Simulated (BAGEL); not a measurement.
**One shape, several levels: C2H2O (ethenone)**

We compute a comparison of 3 runs (HF/3-21G, HF/def2-SVP, B3LYP/def2-SVP) of C2H2O (ethenone). 

Program for the calculation: BAGEL 1.2.2.

2 further runs of the same task are left out: 2 set aside as unsound or not needed.

**Experimental background.**

Microwave spectroscopy of gaseous ketene gives, as compiled rm(ρ) parameters, C=C = 1.3140 ± 0.0062 Å, C=O = 1.1600 ± 0.0058 Å, C–H = 1.0740 ± 0.0019 Å and an H–C–H angle of 121.58 ± 0.29° [1]. The corresponding substitution (rs) values are C–H = 1.0825 ± 0.0015 Å and H–C–H = 122.56 ± 0.01° [1]. The two sets differ by 0.0085 Å and 0.98°, more than their quoted uncertainties, because the two conventions treat zero-point vibration differently. The compiled gas-phase dipole moment is 1.42 D [2], also given as 1.422 D [3].

In an argon matrix at 4 K, infrared spectra of the products of 2-cyclopentenone pyrolysis at 1300 K show the ν₂ band, the antisymmetric C=C=O stretch, at 2142 cm⁻¹, close to the band of carbon monoxide, and a weaker ketene band at 1380 cm⁻¹ [7]; the position of the latter suits the CH₂ scissoring mode. For CH₂C¹⁸O, formed in a co-deposited C₂H₂ + ¹⁸O₂ + H ice at 10 K, reflection–absorption infrared spectroscopy places ν₂ at 2106 cm⁻¹ [6]. The difference of 36 cm⁻¹ combines the isotopic redshift with the change of surroundings, so it is not a pure isotope shift. These are anharmonic fundamentals; a harmonic calculation should place ν₂ higher by a few tens of cm⁻¹.

The compiled enthalpy of combustion of the gas to CO₂ and liquid water is −1025.4 kJ/mol [4], with the same figure given for 298.15 K [5]. Combined with the standard formation enthalpies of the products, it implies a formation enthalpy of roughly −47 kJ/mol for gaseous ketene. The compiled formation enthalpies are more negative: −14.6 kcal/mol at 298.15 K [8], equivalent to the −61.1 kJ/mol given at 298 K [9], and −57.99 kJ/mol at 0 K [9]. These are old values, too negative by roughly 13 kJ/mol against modern evaluations, and are unsuitable as benchmarks.

Sources

[1] a printed reference work, on structures of free polyatomic molecules
[2] a printed reference work, on gas-phase electric dipole moments of small molecules
[3] a printed reference work, on electric dipole moments of small molecules
[4] a printed reference work, on combustion and vaporisation enthalpies of simple compounds
[5] a printed reference work, on standard thermochemical data of inorganic and organic substances
[6] "Formation of complex molecules in translucent clouds: Acetaldehyde, vinyl alcohol, ketene, and ethanol via nonenergetic processing of C2H2 ice" (2020, arXiv:2002.06971)
[7] "Thermal Decomposition of 2-Cyclopentenone" (2024, doi:10.1021/acs.jpca.4c05532)
[8] a printed reference work, on thermochemical properties of small carbon compounds
[9] a printed reference work, on gas-phase heats of formation of small molecules

This is context; the session makes no direct comparison.

## (1) The system as given

C2H2O: 5 atoms, total charge 0, spin state singlet. SMILES: `C=C=O`. Geometry: relaxed at PBE0-D4/def2-TZVP.

Bond lengths: C1–C2 1.307 Å, C2–O3 1.156 Å, C1–H4 1.080 Å, C1–H5 1.080 Å. Angles: C1–C2–O3 180.0°, C2–C1–H4 119.5°, C2–C1–H5 119.5°, H4–C1–H5 121.1°.

## (2) A single-point energy at HF/3-21G (run 1)

job.json reads:

```json
{ "bagel": [

{
  "title": "molecule",
  "basis": "3-21g",
  "df_basis": "qzvpp-jkfit",
  "angstrom": true,
  "geometry": [
    { "atom": "C", "xyz": [   -0.361800,    0.279000,   -0.270700 ] },
    { "atom": "C", "xyz": [    0.535300,   -0.429800,    0.362500 ] },
    { "atom": "O", "xyz": [    1.329000,   -1.057000,    0.922700 ] },
    { "atom": "H", "xyz": [   -1.204100,   -0.217300,   -0.729100 ] },
    { "atom": "H", "xyz": [   -0.248500,    1.351400,   -0.326800 ] }
  ]
},
{
  "title": "hf",
  "df": false
},
{
  "title": "print",
  "file": "orbitals.molden",
  "orbitals": true
}

]}
```

Run with:

```
BAGEL_NUM_THREADS=1 BAGEL job.json > job.out
```

Standard output:

```text
* using 1 threads per process

  ===============================================================
  ===============================================================

  *** Geometry ***

  { "atom" : "C", "xyz" : [     -0.683703,      0.527234,     -0.511549 ] },
  { "atom" : "C", "xyz" : [      1.011570,     -0.812204,      0.685026 ] },
  { "atom" : "O", "xyz" : [      2.511446,     -1.997441,      1.743650 ] },
  { "atom" : "H", "xyz" : [     -2.275419,     -0.410637,     -1.377799 ] },
  { "atom" : "H", "xyz" : [     -0.469597,      2.553776,     -0.617562 ] },

  Number of auxiliary basis functions:      263

  Since a DF basis is specified, we compute 2- and 3-index integrals:
    o Being stored without compression. Storage requirement is 0.002 GB

  Number of basis functions:       31
  Number of electrons      :       22

    * METHOD: MOLECULE                             0.05

  *** RHF ***

  === Nuclear Repulsion ===
    58.7894940116

      * DIIS with orbital gradients will be used.

  === RHF iteration (3-21g) ===
      0       -145.56740548          0.06157095           0.01
      1       -150.58601216          0.05269940           0.01
      2       -150.83339872          0.01714636           0.01
[... 13 lines of this table left out ...]
     16       -150.87614504          0.00000000           0.01
    * SCF iteration converged.

    * Permanent dipole moment:
           (    0.467334,    -0.369306,     0.329812) a.u.

    * METHOD: HF                                   0.24

    * METHOD: PRINT                                0.00

  ===============================================================
```

It took 0.66 s on 1 thread of Intel Xeon 6975P-C (Granite Rapids), shared host; peak memory 0.079 GiB.

## (3) The energy at HF/def2-SVP (run 2)

input.json reads:

```json
{ "bagel" : [

{
  "title" : "molecule",
  "basis" : "svp",
  "df_basis" : "qzvpp-jkfit",
  "angstrom" : true,
  "geometry" : [
    { "atom" : "C", "xyz" : [      -0.361800,       0.279000,      -0.270700 ] },
    { "atom" : "C", "xyz" : [       0.535300,      -0.429800,       0.362500 ] },
    { "atom" : "O", "xyz" : [       1.329000,      -1.057000,       0.922700 ] },
    { "atom" : "H", "xyz" : [      -1.204100,      -0.217300,      -0.729100 ] },
    { "atom" : "H", "xyz" : [      -0.248500,       1.351400,      -0.326800 ] }
  ]
},

{
  "title" : "hf",
  "df" : false
},

{
  "title" : "print",
  "file" : "orbitals.molden",
  "orbitals" : true
}

]}
```

Run with:

```
BAGEL_NUM_THREADS=1 BAGEL input.json > input.out
```

Standard output:

```text
* using 1 threads per process

  ===============================================================
  ===============================================================

  *** Geometry ***

  { "atom" : "C", "xyz" : [     -0.683703,      0.527234,     -0.511549 ] },
  { "atom" : "C", "xyz" : [      1.011570,     -0.812204,      0.685026 ] },
  { "atom" : "O", "xyz" : [      2.511446,     -1.997441,      1.743650 ] },
  { "atom" : "H", "xyz" : [     -2.275419,     -0.410637,     -1.377799 ] },
  { "atom" : "H", "xyz" : [     -0.469597,      2.553776,     -0.617562 ] },

  Number of auxiliary basis functions:      263

  Since a DF basis is specified, we compute 2- and 3-index integrals:
    o Being stored without compression. Storage requirement is 0.006 GB

  Number of basis functions:       52
  Number of electrons      :       22

    * METHOD: MOLECULE                             0.05

  *** RHF ***

  === Nuclear Repulsion ===
    58.7894940116

      * DIIS with orbital gradients will be used.

  === RHF iteration (svp) ===
      0       -143.50441965          0.05555082           0.07
      1       -150.78312210          0.06064212           0.07
      2       -151.47280525          0.02534649           0.07
[... 12 lines of this table left out ...]
     15       -151.60896512          0.00000001           0.06
    * SCF iteration converged.

    * Permanent dipole moment:
           (    0.454410,    -0.359103,     0.320698) a.u.

    * METHOD: HF                                   1.13

    * METHOD: PRINT                                0.00

  ===============================================================
```

It took 1.6 s on 1 thread of Intel Xeon 6975P-C (Granite Rapids), shared host; peak memory 0.079 GiB.

## (4) A single-point energy at B3LYP/def2-SVP (density fitting with qzvpp-jkfit) (run 3)

calc.json reads:

```json
{ "bagel" : [

{
  "title" : "molecule",
  "basis" : "svp",
  "df_basis" : "qzvpp-jkfit",
  "angstrom" : true,
  "geometry" : [
    { "atom" : "C", "xyz" : [   -0.361800,    0.279000,   -0.270700 ] },
    { "atom" : "C", "xyz" : [    0.535300,   -0.429800,    0.362500 ] },
    { "atom" : "O", "xyz" : [    1.329000,   -1.057000,    0.922700 ] },
    { "atom" : "H", "xyz" : [   -1.204100,   -0.217300,   -0.729100 ] },
    { "atom" : "H", "xyz" : [   -0.248500,    1.351400,   -0.326800 ] }
  ]
},
{ "title" : "ks", "xc_func" : "b3lyp" },
{ "title" : "print", "file" : "orbitals.molden", "orbitals" : true }

]}
```

Run with:

```
BAGEL_NUM_THREADS=1 BAGEL calc.json > calc.out
```

Standard output:

```text
* using 1 threads per process

  ===============================================================
  ===============================================================

  *** Geometry ***

  { "atom" : "C", "xyz" : [     -0.683703,      0.527234,     -0.511549 ] },
  { "atom" : "C", "xyz" : [      1.011570,     -0.812204,      0.685026 ] },
  { "atom" : "O", "xyz" : [      2.511446,     -1.997441,      1.743650 ] },
  { "atom" : "H", "xyz" : [     -2.275419,     -0.410637,     -1.377799 ] },
  { "atom" : "H", "xyz" : [     -0.469597,      2.553776,     -0.617562 ] },

  Number of auxiliary basis functions:      263

  Since a DF basis is specified, we compute 2- and 3-index integrals:
    o Being stored without compression. Storage requirement is 0.006 GB

  Number of basis functions:       52
  Number of electrons      :       22

    * METHOD: MOLECULE                             0.07

  *** Kohn-Sham DFT ***

    * Removing 7261 points whose weight is below 1.00e-10
    * Grid points: 67269

  === Nuclear Repulsion ===
    58.7894940116

       - DIIS with orbital gradients will be used.

  === KS iteration (b3lyp / svp) ===
      0       -129.70874595          0.17496340           0.14
      1       -113.18860122          0.21269837           0.10
      2       -121.60102636          0.24672731           0.08
[... 11 lines of this table left out ...]
     14       -152.48795644          0.00000001           0.08
    * SCF iteration converged.

    * Permanent dipole moment:
           (    0.354910,    -0.280472,     0.250475) a.u.

    * METHOD: KS                                   1.55

    * METHOD: PRINT                                0.01

  ===============================================================
```

Run time: 2.1 s. Hardware: 1 thread of Intel Xeon 6975P-C (Granite Rapids), shared host; peak memory 0.18 GiB.

## (5) The series

| run | level | integral approximation | energy (Eh) | dipole moment (D) | HOMO energy (eV) | LUMO energy (eV) | wall time |
| --- | --- | --- | --- | --- | --- | --- | --- |
| 1 | HF/3-21G | none | -150.876145 | 1.73 | -9.71 | 3.76 | 0.66 s |
| 2 | HF/def2-SVP | none | -151.608965 | 1.68 | -9.96 | 3.55 | 1.6 s |
| 3 | B3LYP/def2-SVP (density fitting with qzvpp-jkfit) | qzvpp-jkfit | -152.487956 | 1.31 | -6.72 | -1.02 | 2.1 s |

## (6) Summary of results

| quantity | value |
| --- | --- |
| run 3: total energy | -152.48796 Eh |
| run 3: dipole moment | 1.31 D |
| run 3: HOMO energy | -6.72 eV |
| run 3: LUMO energy | -1.02 eV |
| run 3: HOMO–LUMO gap | 5.70 eV |

In words: The dipole moment (its size) runs from 1.31 D (B3LYP/def2-SVP) to 1.73 D (HF/3-21G). The two ends differ in method and basis. The HOMO–LUMO gap runs from 5.70 eV (B3LYP/def2-SVP) to 13.52 eV (HF/def2-SVP). Exact exchange widens orbital gaps. All runs together took 4.3 s, the longest 2.1 s.
